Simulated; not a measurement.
**An interface of Ru on TiO2**

Aim: for TiO2, relax bulk Ru, strain Ru to the base's plane, then build the interface, and read its line-up and energy.

Computed with an electronic-structure code (DFT PBE, scalar-relativistic, plane waves, PAW, unless a step's input says otherwise).

**What was measured.**

“A solution for 4-propylguaiacol hydrodeoxygenation without ring saturation”, 2024, pmc:11283461 quotes, for a bulk crystal of Ru: lattice constant a 2.706 Å.

A printed reference work, data compilation reports, for a bulk crystal of Ru at 293.15 K: lattice constant c 4.28168 Å.

The runs below are set against these values where they give the same quantity.

### 1 The starting structure

It takes space group P4_2/mnm (No. 136, tetragonal). Conventional cell: a = 4.643 Å, b = 4.643 Å, c = 2.964 Å, α = 90.00°, β = 90.00°, γ = 90.00°. Ti (site symmetry mmm) is surrounded by 6 O at 1.96 to 2.00 Å. O (site symmetry m2m) has 3 Ti at 1.96 to 2.00 Å as nearest neighbours.

As a file:

```cif
data_structure
_symmetry_space_group_name_H-M 'P 1'
_symmetry_Int_Tables_number 1
_cell_length_a 4.6433
_cell_length_b 4.6433
_cell_length_c 2.9639
_cell_angle_alpha 90.000
_cell_angle_beta 90.000
_cell_angle_gamma 90.000
_cell_volume 63.90
loop_
_atom_site_label
_atom_site_type_symbol
_atom_site_fract_x
_atom_site_fract_y
_atom_site_fract_z
_atom_site_occupancy
Ti1 Ti 0.50000 0.50000 0.00000 1
Ti2 Ti 0.00000 0.00000 0.50000 1
O1 O 0.69487 0.69487 0.50000 1
O2 O 0.80513 0.19487 0.00000 1
O3 O 0.19487 0.80513 0.00000 1
O4 O 0.30513 0.30513 0.50000 1
```

It goes back to an entry of the Materials Project.

This cell was relaxed beforehand with the same method: volume 10.65 Å³/atom, gap on the mesh 1.86 eV.

### 2 The film's bulk: Ru

The structure is hexagonal, space group P6_3/mmc (No. 194). Conventional cell: a = 2.708 Å, b = 2.708 Å, c = 4.268 Å, α = 90.00°, β = 90.00°, γ = 120.00°. Around Ru (site symmetry -6m2) lie 12 Ru at 2.65 to 2.71 Å.

### 3 Quick check of gap, pressure and forces (Ru)

The input, input.yaml:

```yaml
crystal:
  lattice:
    - [2.70782634, 0.0, 0.0]
    - [-1.35391317, 2.3450464, 0.0]
    - [0.0, 0.0, 4.26810178]
  atoms:
    - { symbol: Ru, position: [0.33333333, 0.66666667, 0.25] }
    - { symbol: Ru, position: [0.66666667, 0.33333333, 0.75] }
basis:
  ecutwfc: 420
kpoints:
  mp_grid: { grid: [6, 6, 4] }
hamiltonian:
  xc: pbe
scf:
  occupations: { method: gaussian, width: 0.1 }
output:
  forces: true
  stress: true
  eigenvalues: true
```

Launch:

```
dft run input.yaml --threads 8 --pin off --max-ram 20480MiB --backend cpu --events-out ev --progress --plain --runs-dir out
```

What it wrote (excerpt; [...] marks lines left out):

```text
Warning: RAYON_NUM_THREADS=8 ignored (pool sized by the plan → 8); use --threads N
[...]
Pseudopotentials: kind: paw
Pseudopotential: Ru, paw, valence charge 16, recommended cutoff 420 eV (normal), Ru.paw
Functional definition: PBE
[...]
Crystal: 2 atoms, lattice volume = 27.102 Å³
Basis set: ecut = 420 eV, 537 PW (Γ), exchange–correlation on 40×40×60 points (8 copies of the dense FFT grid, shifted against one another)
Bands: 20, of which v1, the nominal top of the filled ones, is band 16 counted from 1 (15 counted from 0)
Symmetry: 24 space group operations
Space group: P63/mmc (ITA 194), of the structure as read, at distance tolerance 3.0e-5 Å
k-points: 21 of 144
[...]
SCF converged after 6 iterations
Free energy (F): -11757.305807 eV
[...]
E sigma→0 (E₀):  -11757.297879 eV
Entropy (-TS):   -0.015857 eV (-7.928 meV/atom)
Fermi energy:    23.818013 eV
[...]
--- Forces (eV/Å), atoms counted from 1 ---
  atom   1  Ru     0.00000000     0.00000000     0.00000000
  atom   2  Ru    -0.00000000    -0.00000000     0.00000000
[...]
--- Stress (GPa, compression-positive) ---
        7.380403      -0.000000       0.000000
       -0.000000       7.380403       0.000000
        0.000000       0.000000       3.088504
  P = ⅓ Tr σ = 5.9498 GPa (59.498 kbar)
--- Band table (eV; the first three rows and the last of 21) ---
  k-point 0: bands = ["-49.5613", "-49.3512", "-20.0663", "-19.1135", "-19.1135", "-18.9384", "-18.9384", "-18.9030", "15.5819", "17.3497", "20.9707", "20.9707", "21.1807", "21.6640", "21.6640", "22.1532", "22.1532", "24.7655", "24.7655", "24.9178"]
[...]
```

It took 0.22 s on 8 threads of Intel Xeon Platinum 8488C (Sapphire Rapids), shared host; peak memory 0.34 GiB.

From the probe: pressure 5.9 GPa, largest force 0.00 eV/Å, gap on this mesh none (metal). By this gap the next run takes a mesh of 18×18×10.

### 4 Full relaxation (Ru)

input.yaml: that of step 3 with these lines changed.

```diff
@@ -11,3 +11,3 @@
 kpoints:
-  mp_grid: { grid: [6, 6, 4] }
+  mp_grid: { grid: [18, 18, 10] }
 hamiltonian:
@@ -20 +20,10 @@
   eigenvalues: true
+  write_density: true
+  write_potential: true
+  elf: true
+  volumetric_format: npy
+relax:
+  adjacent_minimum: "off"
+  f_tol: 0.005
+  max_steps: 80
+  cell: { stress_tol: 0.05 }
```

Launch:

```
dft run input.yaml --threads 8 --pin off --max-ram 20480MiB --backend cpu --events-out ev --progress --plain --runs-dir out
```

What it wrote:

```text
Warning: RAYON_NUM_THREADS=8 ignored (pool sized by the plan → 8); use --threads N
Engine: dft, x86_64-unknown-linux-gnu
Pseudopotentials: kind: paw
Pseudopotential: Ru, paw, valence charge 16, recommended cutoff 420 eV (normal), Ru.paw
Functional definition: PBE
  parameter kappa = 0.804
  parameter beta = 0.06672455060314922
  exchange = pbe_x(kappa = kappa, mu = beta*pi^2/3)
  correlation = pbe_c(beta = beta)
Crystal: 2 atoms, lattice volume = 27.102 Å³
Basis set: ecut = 420 eV, 537 PW (Γ), exchange–correlation on 40×40×60 points (8 copies of the dense FFT grid, shifted against one another)
Bands: 20, of which v1, the nominal top of the filled ones, is band 16 counted from 1 (15 counted from 0)
Symmetry: 24 space group operations
Space group: P63/mmc (ITA 194), of the structure as read, at distance tolerance 3.0e-5 Å
k-points: 222 of 3240
Non-local potential: Ru, projectors of the file, l = 0: 3, l = 1: 2, l = 2: 2, l = 3: 1
PAW form: soft (Blöchl's): semilocal exchange-correlation on the pseudo side does not see the compensation charge
PAW one-centre angular grid: Ru, 590 points (default); XC on 64 Gauss nodes
Initial density: superposition of atomic densities (neutral atoms: chi_scale 0, normalization atom), corrected by the library's trained network
Initial wavefunctions: pseudopotential atomic-orbital guess
Functional: x = pbe(κ = 0.804, μ = 0.2195149727645171), c = pbe(β = 0.06672455060314922)
SCF iter   1: F=—  HF=-11757.369856 eV  |F-HF|=—  |Δ(HF+E_count)|=         —  Δρ=6.55e-3  dr2=2.28e-3  ethr=1.77e-3  ⟨swp⟩=5.0  Hψ=17136  notcnv=0
preconditioner: auto → none  [metal: Δε(μ)=0.015 eV  Ē_g=5.852 eV  σ=0.100 eV  W_gap=0.09  n_scr=8 (ndim 8)  ℏωp=28.5 eV  f_vac=0.000  D(μ)=1.83/eV (n_scr^D=22)  sad-step TF]
SCF iter   2: F=—  HF=-11757.372404 eV  |F-HF|=—  |Δ(HF+E_count)|=   2.55e-3  Δρ=3.87e-3  dr2=8.36e-4  ethr=7.14e-6  ⟨swp⟩=2.0  Hψ=9688  notcnv=0
SCF iter   3: F=—  HF=-11757.373500 eV  |F-HF|=—  |Δ(HF+E_count)|=   1.10e-3  Δρ=2.72e-4  dr2=3.37e-6  ethr=2.61e-6  ⟨swp⟩=2.1  Hψ=6030  notcnv=0
SCF iter   4: F=—  HF=-11757.373469 eV  |F-HF|=—  |Δ(HF+E_count)|=   3.11e-5  Δρ=1.07e-4  dr2=6.33e-7  ethr=1.05e-8  ⟨swp⟩=2.0  Hψ=7972  notcnv=0
SCF iter   5: F=—  HF=-11757.373470 eV  |F-HF|=—  |Δ(HF+E_count)|=   7.96e-7  Δρ=3.07e-5  dr2=1.77e-7  ethr=1.98e-9  ⟨swp⟩=2.0  Hψ=7962  notcnv=0
SCF iter   6: F=-11757.373470 eV  HF=-11757.373470 eV  |F-HF|=3.46e-11  |Δ(HF+E_count)|=   5.62e-8  Δρ=3.36e-6  dr2=1.39e-9  ethr=3.13e-10  ⟨swp⟩=8.3  Hψ=26078  notcnv=0
SCF 1 converged in 6 iterations: F = -11757.373470 eV  dr2 = 1.39e-9
relax step   1: F+E_penalty+E_count = -11757.37346977 eV  Δ(F+E_penalty+E_count) = +0.000e0 eV  max|allowed force component| = 9.252e-18 eV/Å  Δτ_max = 0.0000 Å  P = +5.106 GPa  Ω = 27.102 Å³  (6 SCF iters, dr2 threshold 1.00e-7 eV, accepted)
Crystal: 2 atoms, lattice volume = 27.978 Å³
Initial density: handed on by an earlier stage of this run
Initial wavefunctions: those handed on with the density
iter 1 solved again at ethr=3.48e-6 eV; its pass at ethr=3.10e-3 eV (dr2=1.11e-3 eV) is discarded
SCF iter   1: F=—  HF=-11757.373340 eV  |F-HF|=—  |Δ(HF+E_count)|=         —  Δρ=2.43e-3  dr2=1.30e-3  ethr=3.48e-6  ⟨swp⟩=2.0  Hψ=22989  notcnv=0
preconditioner: auto → none  [metal: Δε(μ)=0.004 eV  Ē_g=5.607 eV  σ=0.100 eV  W_gap=0.02  n_scr=8 (ndim 8)  ℏωp=28.1 eV  f_vac=0.000  D(μ)=1.90/eV (n_scr^D=22)]
SCF iter   2: F=—  HF=-11757.373116 eV  |F-HF|=—  |Δ(HF+E_count)|=   2.24e-4  Δρ=1.03e-3  dr2=1.10e-4  ethr=3.48e-6  ⟨swp⟩=2.0  Hψ=6128  notcnv=0
SCF iter   3: F=—  HF=-11757.373100 eV  |F-HF|=—  |Δ(HF+E_count)|=   1.58e-5  Δρ=3.09e-4  dr2=1.13e-5  ethr=3.43e-7  ⟨swp⟩=1.0  Hψ=4440  notcnv=0
iter 4 did not close the SCF: its close was put off for the readings that it lacked (scf_convergence_deferred on its scf_iter line)
SCF iter   4: F=-11757.373103 eV  HF=-11757.373103 eV  |F-HF|=1.83e-8  |Δ(HF+E_count)|=   3.11e-6  Δρ=2.32e-5  dr2=2.86e-8  ethr=3.54e-8  ⟨swp⟩=2.5  Hψ=7817  notcnv=0
iter 5 did not close the SCF: its close was put off for the readings that it lacked (scf_convergence_deferred on its scf_iter line)
SCF iter   5: F=-11757.373103 eV  HF=-11757.373103 eV  |F-HF|=1.40e-9  |Δ(HF+E_count)|=   1.75e-8  Δρ=4.39e-6  dr2=2.04e-9  ethr=8.95e-11  ⟨swp⟩=2.0  Hψ=7490  notcnv=0
SCF iter   6: F=-11757.373103 eV  HF=-11757.373103 eV  |F-HF|=3.64e-12  |Δ(HF+E_count)|=  6.40e-10  Δρ=1.10e-6  dr2=5.00e-11  ethr=6.38e-12  ⟨swp⟩=4.3  Hψ=22760  notcnv=0
SCF 2 converged in 6 iterations: F = -11757.373103 eV  dr2 = 5.00e-11
relax step   2: F+E_penalty+E_count = -11757.37310300 eV  Δ(F+E_penalty+E_count) = +3.668e-4 eV  max|allowed force component| = 3.701e-17 eV/Å  Δτ_max = 0.0000 Å  P = -4.829 GPa  Ω = 27.978 Å³  energy of the carried Pulay correction = -4.005e-4 eV  (6 SCF iters, dr2 threshold 2.00e-7 eV, accepted)
Crystal: 2 atoms, lattice volume = 27.544 Å³
iter 1 solved again at ethr=1.16e-6 eV; its pass at ethr=3.10e-3 eV (dr2=3.71e-4 eV) is discarded
SCF iter   1: F=—  HF=-11757.380235 eV  |F-HF|=—  |Δ(HF+E_count)|=         —  Δρ=1.22e-3  dr2=3.29e-4  ethr=1.16e-6  ⟨swp⟩=2.0  Hψ=22984  notcnv=0
preconditioner: auto → none  [metal: Δε(μ)=0.010 eV  Ē_g=5.731 eV  σ=0.100 eV  W_gap=0.06  n_scr=8 (ndim 8)  ℏωp=28.3 eV  f_vac=0.000  D(μ)=1.86/eV (n_scr^D=22)]
SCF iter   2: F=—  HF=-11757.380172 eV  |F-HF|=—  |Δ(HF+E_count)|=   6.29e-5  Δρ=5.09e-4  dr2=2.62e-5  ethr=1.03e-6  ⟨swp⟩=2.0  Hψ=6103  notcnv=0
SCF iter   3: F=—  HF=-11757.380140 eV  |F-HF|=—  |Δ(HF+E_count)|=   3.14e-5  Δρ=1.57e-4  dr2=2.80e-6  ethr=8.19e-8  ⟨swp⟩=1.0  Hψ=4440  notcnv=0
iter 4 did not close the SCF: its close was put off for the readings that it lacked (scf_convergence_deferred on its scf_iter line)
SCF iter   4: F=-11757.380141 eV  HF=-11757.380141 eV  |F-HF|=4.10e-9  |Δ(HF+E_count)|=   7.00e-7  Δρ=1.10e-5  dr2=6.35e-9  ethr=8.74e-9  ⟨swp⟩=2.3  Hψ=7935  notcnv=0
iter 5 did not close the SCF: its close was put off for the readings that it lacked (scf_convergence_deferred on its scf_iter line)
SCF iter   5: F=-11757.380141 eV  HF=-11757.380141 eV  |F-HF|=2.55e-10  |Δ(HF+E_count)|=   4.23e-9  Δρ=1.76e-6  dr2=3.58e-10  ethr=1.99e-11  ⟨swp⟩=2.0  Hψ=6735  notcnv=0
SCF iter   6: F=-11757.380141 eV  HF=-11757.380141 eV  |F-HF|=0.00e0  |Δ(HF+E_count)|=  1.24e-10  Δρ=3.81e-7  dr2=7.30e-12  ethr=1.12e-12  ⟨swp⟩=4.0  Hψ=22041  notcnv=0
SCF 3 converged in 6 iterations: F = -11757.380141 eV  dr2 = 7.30e-12
relax step   3: F+E_penalty+E_count = -11757.38014101 eV  Δ(F+E_penalty+E_count) = -7.038e-3 eV  max|allowed force component| = 7.401e-17 eV/Å  Δτ_max = 0.0000 Å  P = -0.154 GPa  Ω = 27.544 Å³  energy of the carried Pulay correction = -2.045e-4 eV  (6 SCF iters, dr2 threshold 2.00e-7 eV, accepted)
Crystal: 2 atoms, lattice volume = 27.530 Å³
iter 1 solved again at ethr=1.01e-9 eV; its pass at ethr=3.10e-3 eV (dr2=3.23e-7 eV) is discarded
SCF iter   1: F=—  HF=-11757.380189 eV  |F-HF|=—  |Δ(HF+E_count)|=         —  Δρ=4.06e-5  dr2=3.66e-7  ethr=1.01e-9  ⟨swp⟩=2.0  Hψ=22129  notcnv=0
preconditioner: auto → none  [metal: Δε(μ)=0.004 eV  Ē_g=5.732 eV  σ=0.100 eV  W_gap=0.02  n_scr=8 (ndim 8)  ℏωp=28.3 eV  f_vac=0.000  D(μ)=1.86/eV (n_scr^D=22)]
iter 2 did not close the SCF: its close was put off for the readings that it lacked (scf_convergence_deferred on its scf_iter line)
SCF iter   2: F=-11757.380154 eV  HF=-11757.380154 eV  |F-HF|=3.32e-9  |Δ(HF+E_count)|=   3.52e-5  Δρ=1.73e-5  dr2=3.07e-8  ethr=1.01e-9  ⟨swp⟩=2.1  Hψ=6261  notcnv=0
iter 3 did not close the SCF: its close was put off for the readings that it lacked (scf_convergence_deferred on its scf_iter line)
SCF iter   3: F=-11757.380154 eV  HF=-11757.380154 eV  |F-HF|=2.60e-10  |Δ(HF+E_count)|=   3.41e-9  Δρ=5.11e-6  dr2=3.23e-9  ethr=9.60e-11  ⟨swp⟩=1.2  Hψ=4719  notcnv=0
iter 4 did not close the SCF: its close was put off for the readings that it lacked (scf_convergence_deferred on its scf_iter line)
SCF iter   4: F=-11757.380154 eV  HF=-11757.380154 eV  |F-HF|=5.46e-12  |Δ(HF+E_count)|=  6.31e-10  Δρ=4.13e-7  dr2=1.17e-11  ethr=1.01e-11  ⟨swp⟩=2.5  Hψ=7652  notcnv=0
iter 5 did not close the SCF: its close was put off for the readings that it lacked (scf_convergence_deferred on its scf_iter line)
SCF iter   5: F=-11757.380154 eV  HF=-11757.380154 eV  |F-HF|=3.64e-12  |Δ(HF+E_count)|=  9.09e-12  Δρ=6.07e-8  dr2=6.84e-13  ethr=1.00e-12  ⟨swp⟩=1.1  Hψ=4464  notcnv=0
SCF iter   6: F=-11757.380154 eV  HF=-11757.380154 eV  |F-HF|=0.00e0  |Δ(HF+E_count)|=    0.00e0  Δρ=9.41e-9  dr2=8.48e-15  ethr=1.00e-12  ⟨swp⟩=3.5  Hψ=17124  notcnv=0
SCF 4 converged in 6 iterations: F = -11757.380154 eV  dr2 = 8.48e-15
relax step   4: F+E_penalty+E_count = -11757.38015427 eV  Δ(F+E_penalty+E_count) = -1.326e-5 eV  max|allowed force component| = 6.476e-17 eV/Å  Δτ_max = 0.0000 Å  P = +0.005 GPa  Ω = 27.530 Å³  energy of the carried Pulay correction = -1.981e-4 eV  (6 SCF iters, accepted)
Initial wavefunctions: pseudopotential atomic-orbital guess (no wavefunctions were taken with the density)
iter 1 solved again at ethr=1.30e-8 eV; its pass at ethr=3.10e-3 eV (dr2=4.16e-6 eV) is discarded
SCF iter   1: F=—  HF=-11757.380372 eV  |F-HF|=—  |Δ(HF+E_count)|=         —  Δρ=5.52e-5  dr2=1.02e-7  ethr=1.30e-8  ⟨swp⟩=3.0  Hψ=31265  notcnv=0
SCF iter   2: F=—  HF=-11757.380337 eV  |F-HF|=—  |Δ(HF+E_count)|=   3.50e-5  Δρ=2.62e-5  dr2=1.94e-8  ethr=3.20e-10  ⟨swp⟩=2.7  Hψ=7988  notcnv=0
SCF iter   3: F=—  HF=-11757.380337 eV  |F-HF|=—  |Δ(HF+E_count)|=   1.13e-7  Δρ=4.15e-6  dr2=1.12e-9  ethr=6.06e-11  ⟨swp⟩=2.3  Hψ=7531  notcnv=0
SCF iter   4: F=—  HF=-11757.380337 eV  |F-HF|=—  |Δ(HF+E_count)|=   2.62e-9  Δρ=7.14e-7  dr2=2.73e-11  ethr=3.51e-12  ⟨swp⟩=2.6  Hψ=7994  notcnv=0
iter 5 did not close the SCF: its close was put off for the readings that it lacked (scf_convergence_deferred on its scf_iter line)
SCF iter   5: F=-11757.380337 eV  HF=-11757.380337 eV  |F-HF|=0.00e0  |Δ(HF+E_count)|=  9.09e-11  Δρ=8.65e-8  dr2=6.34e-13  ethr=1.00e-12  ⟨swp⟩=1.0  Hψ=4440  notcnv=0
iter 6 did not close the SCF: its close was put off for the readings that it lacked (scf_convergence_deferred on its scf_iter line)
SCF iter   6: F=-11757.380337 eV  HF=-11757.380337 eV  |F-HF|=1.82e-12  |Δ(HF+E_count)|=    0.00e0  Δρ=1.35e-8  dr2=1.67e-14  ethr=1.00e-12  ⟨swp⟩=1.0  Hψ=4440  notcnv=0
iter 7 did not close the SCF: its close was put off for the readings that it lacked (scf_convergence_deferred on its scf_iter line)
SCF iter   7: F=-11757.380337 eV  HF=-11757.380337 eV  |F-HF|=0.00e0  |Δ(HF+E_count)|=  3.64e-12  Δρ=4.70e-9  dr2=1.08e-15  ethr=1.00e-12  ⟨swp⟩=1.0  Hψ=4440  notcnv=0
iter 8 did not close the SCF: its close was put off for the readings that it lacked (scf_convergence_deferred on its scf_iter line)
SCF iter   8: F=-11757.380337 eV  HF=-11757.380337 eV  |F-HF|=0.00e0  |Δ(HF+E_count)|=  3.64e-12  Δρ=8.74e-10  dr2=9.00e-17  ethr=1.00e-12  ⟨swp⟩=1.0  Hψ=4440  notcnv=0
SCF iter   9: F=-11757.380337 eV  HF=-11757.380337 eV  |F-HF|=0.00e0  |Δ(HF+E_count)|=  3.64e-12  Δρ=1.04e-10  dr2=1.33e-18  ethr=1.00e-12  ⟨swp⟩=2.0  Hψ=11033  notcnv=0
SCF 5 converged in 9 iterations: F = -11757.380337 eV  dr2 = 1.33e-18
relax step   5: F+E_penalty+E_count = -11757.38033691 eV  Δ(F+E_penalty+E_count) = -1.826e-4 eV  max|allowed force component| = 6.476e-17 eV/Å  Δτ_max = 0.0000 Å  P = -0.006 GPa  Ω = 27.530 Å³  stress off target by 6.79e-3 GPa  SCF on the basis re-selected at this cell (its energy is not comparable with the rows above)  (9 SCF iters)
basis re-selected at this cell: Δ(F+E_penalty+E_count) = -1.826e-4 eV, ΔP = -0.011 GPa vs the last step (what re-selecting the basis moved, of the pressure what is left beyond the Pulay correction that the steps carried, after the strain that the cell walked since its last selection, with what the two solves' SCF thresholds leave and, on support functions, any second-order correction that the steps lacked; it is no measure of the basis error at this ecutwfc). This SCF's stress stands 6.79e-3 GPa from its target on what of the cell is left free (relax.cell.stress_tol is 5.00e-2 GPa) and its largest allowed force component is 6.48e-17 eV/Å (relax.f_tol is 5.00e-3 eV/Å): within both
SCF converged after 9 iterations
Free energy (F): -11757.380337 eV
Harris-Foulkes:  -11757.380337 eV  (|F-HF|=0.00e0)
Internal energy: -11757.371024 eV  (E = F + TS)
E sigma→0 (E₀):  -11757.375681 eV
Entropy (-TS):   -0.009313 eV (-4.656 meV/atom)
Fermi energy:    23.123246 eV
--- Per-component energies (eV) ---
  E_band       = -117.366566
  E_kinetic    = 1027.725072
  E_local      = -2544.309176  (includes V_loc(G=0)·N_el)
  E_nonlocal   = 685.826684
  E_hartree    = 817.416030
  E_xc         = -381.015746
  E_vxc        = -478.348482  (∫ρ·V_xc dr)
  E_paw        = -6921.305950  (= ΣΔE_a)
  E_vpaw       = -443.092347  (= ΣTr[D̂ρ^β])
  E_aug_tail   = -0.000378  (compensation charges beyond the density's cutoff)
  E_ewald      = -4441.707560
  E_smearing   = -0.009313  (= −TS)
  E_closure    = 0.000000  (closes the sum)
  Σ components = -11757.380337   (vs F -11757.380337, Δ=0.00e0)
--- Forces (eV/Å), atoms counted from 1 ---
  atom   1  Ru     0.00000000     0.00000000     0.00000000
  atom   2  Ru     0.00000000    -0.00000000    -0.00000000
  max |Σ_I F_I| component: 4.63e-18 eV/Å
--- Stress (GPa, compression-positive) ---
       -0.006793       0.000000      -0.000000
        0.000000      -0.006793      -0.000000
       -0.000000      -0.000000      -0.004315
  P = ⅓ Tr σ = -0.0060 GPa (-0.060 kbar)
--- Band table (eV; the first three rows and the last of 222) ---
  k-point 0: bands = ["-49.9758", "-49.7807", "-20.4430", "-19.5483", "-19.5483", "-19.3834", "-19.3834", "-19.3427", "15.2250", "17.0333", "20.5854", "20.5854", "20.7740", "21.2560", "21.2560", "21.7540", "21.7540", "24.2897", "24.2897", "24.4240"]
  k-point 1: bands = ["-49.9711", "-49.7855", "-20.4173", "-19.5443", "-19.5443", "-19.3874", "-19.3874", "-19.3709", "15.3361", "17.0698", "20.5160", "20.5160", "20.7185", "21.1899", "21.1899", "21.9101", "21.9101", "24.0459", "24.2966", "24.2966"]
  k-point 2: bands = ["-49.9574", "-49.7996", "-20.3422", "-19.5326", "-19.5326", "-19.4525", "-19.3993", "-19.3993", "15.6571", "17.1675", "20.3948", "20.3948", "20.5706", "21.0178", "21.0178", "22.2831", "22.2831", "23.1300", "24.2880", "24.2880"]
  k-point 221: bands = ["-49.7668", "-49.7668", "-20.2105", "-20.2105", "-19.9561", "-19.9561", "-19.5313", "-19.5313", "18.5220", "18.5220", "19.0945", "19.0945", "20.4604", "20.4604", "21.9723", "21.9723", "24.3294", "24.3294", "31.4434", "31.4434"]
--- Relaxed structure (4 steps of the walk, 4 accepted, 1 SCFs on fresh bases) ---
  F+E_penalty+E_count = -11757.38033691 eV   max|allowed force component| = 6.476e-17 eV/Å   (the final SCF, on the basis selected at the relaxed cell)
  cell:  # Å, volume = 27.5302 Å³
    - [2.7199966804288955, 0.0, 0.0]
    - [-1.3599983402144478, 2.355586223460767, 0.0]
    - [0.0, 0.0, 4.296770819078619]
  atoms:
    - { symbol: Ru, position: [0.3333333333333333, 0.6666666666666666, 0.25] }
    - { symbol: Ru, position: [0.6666666666666666, 0.3333333333333333, 0.7500000000000001] }
```

Run time: 3.2 s. Hardware: 8 threads of Intel Xeon Platinum 8488C (Sapphire Rapids), shared host; peak memory 0.49 GiB.

The steps of the relaxation:

```csv
step,energy from step 1 (eV/cell),largest force component (eV/Å),pressure (GPa),volume (Å³)
1,0.0000,0.0000,5.11,27.10
2,0.0004,0.0000,-4.83,27.98
3,-0.0067,0.0000,-0.15,27.54
4,-0.0067,0.0000,0.00,27.53
5,-0.0069,0.0000,-0.01,27.53
```

Step 1 is the start. Step 5 repeats the geometry before it on a plane-wave basis chosen anew for that cell, so its energy need not be comparable with the rows above.

|  | before | after | change |
| --- | --- | --- | --- |
| a (Å) | 2.708 | 2.720 | +0.4 % |
| b (Å) | 2.708 | 2.720 | +0.4 % |
| c (Å) | 4.268 | 4.297 | +0.7 % |
| volume (Å³/atom) | 13.55 | 13.77 | +1.6 % |
| shortest distance (Å) | 2.645 | 2.661 | +0.6 % |
| space group (0.01 Å) | P6_3/mmc | P6_3/mmc | same |

The run keeps the 24 symmetry operations of the start, so it could not have lowered the symmetry.

Density in a lattice plane of the grid's cell (edges 2.72 and 4.30 Å, at 0.333 of the third edge), which holds Ru.

Ten even steps from '0' (0.29 e/Å³) to '9' (9.90 e/Å³):
```
0000000000110000
0000000012333210
0000000245676421
0000001368998642
0000001369999752
0000001368998642
0000000245676421
0000000012333210
0000000000110000
0000000000000000
0000000000000000
0000000000000000
0000000000000000
0111100000000000
0111110000000000
0111100000000000
0000000000000000
0000000000000000
0000000000000000
0000000000000000
```
Columns run along the first of these edges and rows up along the second, over one cell in 16 and 20 even steps from the bottom left corner. Atoms in the plane (fractional): Ru at (0.67, 0.75).

ELF in the same plane.

Ten even steps from ' ' (0.21) to '@' (0.67):
```
............    ..::----::::..  
  ........  ..--++##%%%%##**==..
..  ........--**@@@@@@@@@@@@##==
::  ........==%%@@%%++++##@@@@**
::........::++@@@@**::..++%%@@##
::  ........==%%@@%%++++##@@@@**
..  ........--**@@@@@@@@@@@@##==
  ........  ..--++##%%%%##**==..
............    ..::----::::..  
......  ........            ....
..          ..::::..........::..
              ....::::::::::..  
..::::::::....  ....::::::..    
::--==++==--..    ........      
::==++++++--::    ........    ..
::--==++==--..    ........      
..::::::::....  ....::::::..    
              ....::::::::::..  
..          ..::::..........::..
......  ........            ....
```
Columns run along the first of these edges and rows up along the second, over one cell in 16 and 20 even steps from the bottom left corner. Atoms in the plane (fractional): Ru at (0.67, 0.75).

Both are smooth fields of the valence electrons: close to the nuclei they are not physical.

[end of part 1 of 3]
